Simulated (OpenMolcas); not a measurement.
# Br2 (bromine), step by step

Wanted: the energy (singlet Br2, HF/ANO-S-MB), then the energy (singlet Br2, CASSCF(4,3)/ANO-S-VTZP), then a single-point energy (singlet Br2, CASPT2(4,3)/ANO-S-VTZP), then a single-point energy (doublet [Br2]+, CASPT2(3,3)/ANO-S-VTZP) of Br2. 

The calculation is run with OpenMolcas 26.06.

**Experimental background.**

Measured properties of the free Br₂ molecule

All values concern gaseous Br₂, and all except those from [15] are compiled in reference works. The equilibrium bond length of the ground state, from molecular spectroscopy, is 228.10 pm [2]. The rotational constants are Bₑ = 0.082107 cm⁻¹ and B₀ = 0.081948 cm⁻¹ [6]. For ⁷⁹Br₂ the harmonic wavenumber ωₑ is 325.321 cm⁻¹ from molecular spectroscopy [2] and 325.26 ± 0.1 cm⁻¹ from resonance Raman scattering of the gas [7]. Another compiled harmonic value is 323.2 cm⁻¹ [8]. The isotopologue matters at this level, since ωₑ of ⁷⁹Br⁸¹Br lies about 2 cm⁻¹ below that of ⁷⁹Br₂.

The spectroscopic dissociation energy D₀ is 1.9707 eV [2]. Spin-orbit coupling stabilises the separated atoms more than the molecule and lowers this energy by roughly 0.3 eV, which is decisive for a calculation that omits it; zero-point motion takes off a further 0.02 eV. At 298 K the bond dissociation energy is given as 46.1 kcal/mol [1] and 193 kJ/mol [3], which agree after conversion.

The formation enthalpy of the gas is 30.91 kJ/mol at 298 K, relative to liquid bromine [4], and 10.922 ± 0.03 kcal/mol at 0 K [5], where the stable element is solid. Both therefore include the cohesion of a condensed phase.

The first ionisation potential is 10.52 eV [12], and the average dipole polarizability is 7.02 × 10⁻²⁴ cm³ [11].

Two Rydberg states were reached from the ground state by (2+1) REMPI in a supersonic jet in helium, at a rotational temperature of about 25 K. The v = 1 level of [²Π₁/₂]c 5d; 0g⁺ was excited at a two-photon energy of about 81405 cm⁻¹ [15]. For the v = 2 level of [²Π₃/₂]c 6d; 0g⁺ the one-photon energy was 40666.5 cm⁻¹ [15], and the transition takes two such photons. These are energies of single vibronic levels, not vertical excitation energies.

Two other bond lengths are 2.284 Å [10] and an average length of 2.286 Å [9]; the equilibrium length above is the one to compare with a calculated energy minimum.

The electron affinity is less certain. It is given as 2.6 eV [14] and 2.53 eV [13], the latter an older value that later measurements place slightly lower.

An absorption maximum of 483 nm is given for ⁷⁹Br₂ [7]. It belongs to the ³Π(0u⁺) component and is not the maximum of the visible band as a whole, which lies near 415 nm.

Sources

[1] a printed reference work, on bond dissociation energies of gaseous molecules
[2] a printed reference work, on vibration-rotation spectra and constants of diatomic molecules
[3] a printed reference work, on chemical bond energies of small molecules
[4] a printed reference work, on standard thermodynamic data and third law
[5] a printed reference work, on enthalpies of formation of small gas molecules
[6] a printed reference work, on rotational constants and moments of inertia of molecules
[7] a printed reference work, on resonance Raman spectroscopy of diatomic species
[8] a printed reference work, on vibrational spectra and constants of diatomic molecules
[9] a printed reference work, on bond lengths and bond energies of small molecules
[10] a printed reference work, on preparation and properties of halogen fluorides
[11] a printed reference work, on average electric dipole polarizabilities of molecules
[12] a printed reference work, on ionic radii, ionisation potentials and electron affinities
[13] a printed reference work, on electron affinities and ionization energies of molecules
[14] a printed reference work, on molecular dipole moments, polarizabilities and electron affinities
[15] "Predissociation Dynamics of Br2 in the [2Π1/2]c5d; 0g+ and [2Π3/2]c6d; 0g+ Rydberg States by Velocity Map Imaging Study" (2022, doi:10.1021/acsomega.2c02921)

This is context; the session makes no direct comparison.

## 1. The system as given

Br2 has 2 atoms, charge 0, and is taken as a singlet. As SMILES, `BrBr`. The coordinates come from a PBE0-D4/def2-TZVP relaxation.

Bond lengths: Br1–Br2 2.281 Å.

## 2. The energy at HF/ANO-S-MB (run 1)

Input file step1.input:

```
&GATEWAY
 Coord
 2
 angstrom
 Br       0.972980      -0.325390       0.498520
 Br      -0.972980       0.325390      -0.498520
 Basis=ANO-S-MB
 Group=NoSym

&SEWARD

&SCF
 PrOrbitals=1 1
```

On the command line:

```sh
$ export MOLCAS_MEM=1860
$ pymolcas step1.input > step1.log
```

Output, cut to the lines that bear on the results:

```text
--- Start Module: gateway ---
[...]
--- Stop Module: gateway /rc=_RC_ALL_IS_WELL_ ---
--- Start Module: seward ---
[...]
      Basis functions           36
--- Stop Module: seward /rc=_RC_ALL_IS_WELL_ ---
[...]
--- Start Module: scf ---
[...]
       Convergence after   6 Iterations
[...]
::    Total SCF energy                              -5144.8273311855
[...]
      Total spin, S                                     0.0000000000
[...]
      Total electronic charge=   70.000000
      Total            charge=   -0.000000
[...]
      Dipole Moment (debye):
      Origin of the operator (angstrom)=    0.0000   -0.0000    0.0000
                   X= -1.6928E-13               Y=  2.2616E-14               Z= -5.9392E-14           Total=  1.8082E-13
      Quadrupole Moment (debye*angstrom):
[...]
--- Stop Module: scf /rc=_RC_ALL_IS_WELL_ ---
[...]
```

It took 2.8 s on 1 thread of Arm Neoverse V1, shared host; peak memory 0.37 GiB.

## 3. The energy at CASSCF(4,3)/ANO-S-VTZP (RICD fitting) (run 2)

Input file step2.input:

```
&GATEWAY
Coord
2
angstrom
Br       0.972980      -0.325390       0.498520
Br      -0.972980       0.325390      -0.498520
Basis=ANO-S-MB
Group=NoSym
&SEWARD
&RASSCF
FileOrb=$CurrDir/step1.ScfOrb
Spin=1
Nactel=4 0 0
Inactive=33
Ras2=3
OrbListing=Nothing
>>> COPY $Project.RunFile RUNFIL1
>>> COPY $Project.RasOrb INPORB
&GATEWAY
Coord
2
angstrom
Br       0.972980      -0.325390       0.498520
Br      -0.972980       0.325390      -0.498520
Basis=ANO-S-VTZP
Group=NoSym
RICD
&SEWARD
>>> COPY $Project.RunFile RUNFIL2
&EXPBAS
&RASSCF
FileOrb=$Project.ExpOrb
Spin=1
Nactel=4 0 0
Inactive=33
Ras2=3
OrbListing=Nothing
OrbAppear=Compact
```

On the command line:

```sh
$ export MOLCAS_MEM=1860
$ pymolcas step2.input > step2.log
```

Output, cut to the lines that bear on the results:

```text
--- Start Module: gateway ---
[...]
--- Stop Module: gateway /rc=_RC_ALL_IS_WELL_ ---
[...]
      Basis functions           36
[...]
      Number of active orbitals                  3
[...]
      Spin quantum number                      0.0
[...]
      Active orbitals                            3
[...]
      Number of CSFs                             6
[...]
      Number of root(s) required                 1
[...]
      Convergence after  5 iterations
[...]
      printout of CI-coefficients larger than  0.05 for root  1
      energy=   -5144.829233
      conf/sym  111     Coeff  Weight
             1  220   0.99678 0.99357
             3  202  -0.05669 0.00321
             6  022  -0.05669 0.00321
      Natural orbitals and occupation numbers for root  1
      sym 1:   1.993572   1.993572   0.012857
      ************************************************************************************************************************
      *                                                    Final results                                                     *
[...]
::    RASSCF root number  1 Total energy:  -5144.82923300
[...]
      Basis functions           72
[...]
--- Start Module: expbas ---
[...]
--- Stop Module: expbas /rc=_RC_ALL_IS_WELL_ ---
--- Start Module: rasscf ---
[...]
      Convergence after 11 iterations
[...]
      Natural orbitals and occupation numbers for root  1
      sym 1:   1.993841   1.993841   0.012318
      ************************************************************************************************************************
      *                                                    Final results                                                     *
[...]
::    RASSCF root number  1 Total energy:  -5144.88699761
[...]
      Total electronic charge=   70.000000
      Total            charge=   -0.000000
[...]
      Dipole Moment (debye):
      Origin of the operator (angstrom)=    0.0000   -0.0000    0.0000
                   X=  1.2556E-07               Y= -6.0518E-08               Z=  1.2218E-08           Total=  1.3992E-07
      Quadrupole Moment (debye*angstrom):
[...]
--- Stop Module: rasscf /rc=_RC_ALL_IS_WELL_ ---
[...]
```

Wall time 7.8 s (1 thread of Arm Neoverse V1, shared host); peak memory 0.37 GiB.

## 4. A single-point energy at CASPT2(4,3)/ANO-S-VTZP (RICD fitting, ipea shift 0.25 Eh, pt2 variant SS) (run 3)

Input file step3.inp:

```
* Br2 CASPT2

&gateway
 coord
 2
 angstrom
 Br       0.972980      -0.325390       0.498520
 Br      -0.972980       0.325390      -0.498520
 basis=ANO-S-VTZP
 group=NoSym
 ricd

&seward

&rasscf
 fileorb=$CurrDir/step2.RasOrb
 spin=1
 nactel=4 0 0
 inactive=33
 ras2=3
 orblisting=Nothing
 orbappear=Compact

&caspt2
 imaginary=0.2
```

On the command line:

```sh
$ export MOLCAS_MEM=1860
$ pymolcas step3.inp > step3.log
```

Output, cut to the lines that bear on the results:

```text
--- Start Module: gateway ---
[...]
--- Stop Module: gateway /rc=_RC_ALL_IS_WELL_ ---
[...]
      Basis functions           72
[...]
--- Start Module: rasscf ---
[...]
      Number of active orbitals                  3
[...]
      Spin quantum number                      0.0
[...]
      Active orbitals                            3
[...]
      Number of CSFs                             6
[...]
      Number of root(s) required                 1
[...]
      Convergence after  4 iterations
[...]
      printout of CI-coefficients larger than  0.05 for root  1
      energy=   -5144.886998
      conf/sym  111     Coeff  Weight
             1  220   0.99692 0.99384
             3  202  -0.05549 0.00308
             6  022  -0.05549 0.00308
      Natural orbitals and occupation numbers for root  1
      sym 1:   1.993841   1.993841   0.012318
      ************************************************************************************************************************
      *                                                    Final results                                                     *
[...]
::    RASSCF root number  1 Total energy:  -5144.88699764
[...]
      Total electronic charge=   70.000000
      Total            charge=   -0.000000
[...]
      Dipole Moment (debye):
      Origin of the operator (angstrom)=    0.0000   -0.0000    0.0000
                   X= -7.8446E-09               Y=  1.0633E-08               Z= -8.4031E-09           Total=  1.5659E-08
      Quadrupole Moment (debye*angstrom):
[...]
--- Stop Module: rasscf /rc=_RC_ALL_IS_WELL_ ---
[...]
--- Start Module: caspt2 ---
[...]
      E2 (Variational):          -0.2563536594
      Total energy:           -5145.1433512949
[...]
      Reference weight:           0.90178
[...]
::    CASPT2 Root  1     Total energy:  -5145.14335129
[...]
--- Stop Module: caspt2 /rc=_RC_ALL_IS_WELL_ ---
[...]
```

It took 5.1 s on 1 thread of Arm Neoverse V1, shared host; peak memory 0.14 GiB.

## 5. The doublet cation: the energy at CASPT2(3,3)/ANO-S-VTZP (RICD fitting, ipea shift 0.25 Eh, pt2 variant SS) (run 4)

Input file step4.inp:

```
* Br2 CASPT2

&gateway
  coord
  2
  angstrom
  Br       0.972980      -0.325390       0.498520
  Br      -0.972980       0.325390      -0.498520
  basis
  ANO-S-VTZP
  group
  NoSym
  ricd

&seward

&rasscf
  fileorb
  $CurrDir/step2.RasOrb
  spin
  2
  nactel
  3 0 0
  inactive
  33
  ras2
  3
  orblisting
  Nothing
  orbappear
  Compact

&caspt2
  imaginary
  0.2
```

On the command line:

```sh
$ export MOLCAS_MEM=1860
$ pymolcas step4.inp > step4.log
```

Output, cut to the lines that bear on the results:

```text
--- Start Module: gateway ---
[...]
--- Stop Module: gateway /rc=_RC_ALL_IS_WELL_ ---
[...]
      Basis functions           72
[...]
--- Start Module: rasscf ---
[...]
      Number of active orbitals                  3
[...]
      Spin quantum number                      0.5
[...]
      Active orbitals                            3
[...]
      Number of CSFs                             8
[...]
      Number of root(s) required                 1
[...]
      Convergence after 15 iterations
[...]
      printout of CI-coefficients larger than  0.05 for root  1
      energy=   -5144.502743
      conf/sym  111     Coeff  Weight
             1  2u0   0.99909 0.99818
      Natural orbitals and occupation numbers for root  1
      sym 1:   1.996352   1.000000   0.003648
      ************************************************************************************************************************
      *                                                    Final results                                                     *
[...]
::    RASSCF root number  1 Total energy:  -5144.50274271
[...]
      Total electronic charge=   69.000000
      Total            charge=    1.000000
[...]
      Dipole Moment (debye):
      Origin of the operator (angstrom)=    0.0000   -0.0000    0.0000
                   X= -1.6161E-07               Y=  2.9838E-07               Z= -1.5469E-07           Total=  3.7293E-07
      Center of Charge (angstrom)
[...]
--- Stop Module: rasscf /rc=_RC_ALL_IS_WELL_ ---
[...]
--- Start Module: caspt2 ---
[...]
      E2 (Variational):          -0.2604292443
      Total energy:           -5144.7631719522
[...]
      Reference weight:           0.88981
[...]
::    CASPT2 Root  1     Total energy:  -5144.76317195
[...]
--- Stop Module: caspt2 /rc=_RC_ALL_IS_WELL_ ---
[...]
```

Run time: 6.9 s. Hardware: 1 thread of Arm Neoverse V1, shared host; peak memory 0.14 GiB.

## 6. The series

| run | level | integral approximation | active rule | partner | energy (Eh) | dipole moment (D) of the reference | wall time |
| --- | --- | --- | --- | --- | --- | --- | --- |
| 1 | HF/ANO-S-MB | none | – | base | -5144.827331 | 0.00 | 2.8 s |
| 2 | CASSCF(4,3)/ANO-S-VTZP (RICD fitting) | RICD | frontier window | base | -5144.886998 | 0.00 | 7.8 s |
| 3 | CASPT2(4,3)/ANO-S-VTZP (RICD fitting, ipea shift 0.25 Eh, pt2 variant SS) | RICD | frontier window | base | -5145.143351 | 0.00 | 5.1 s |
| 4 | CASPT2(3,3)/ANO-S-VTZP (RICD fitting, ipea shift 0.25 Eh, pt2 variant SS) | RICD | frontier window | cation | – | – | 6.9 s |

## 7. Outcome

| quantity | value |
| --- | --- |
| run 3, CASPT2(4,3)/ANO-S-VTZP: total energy | -5145.14335 Eh |
| run 3, CASPT2(4,3)/ANO-S-VTZP: dipole moment (CASSCF density) | 0.00 D |

In run 1 the basis is minimal, so the values are rough. All runs together took 23 s, the longest 7.8 s. 1 of the 4 runs ended normally but are set aside, since settings or state are in doubt.
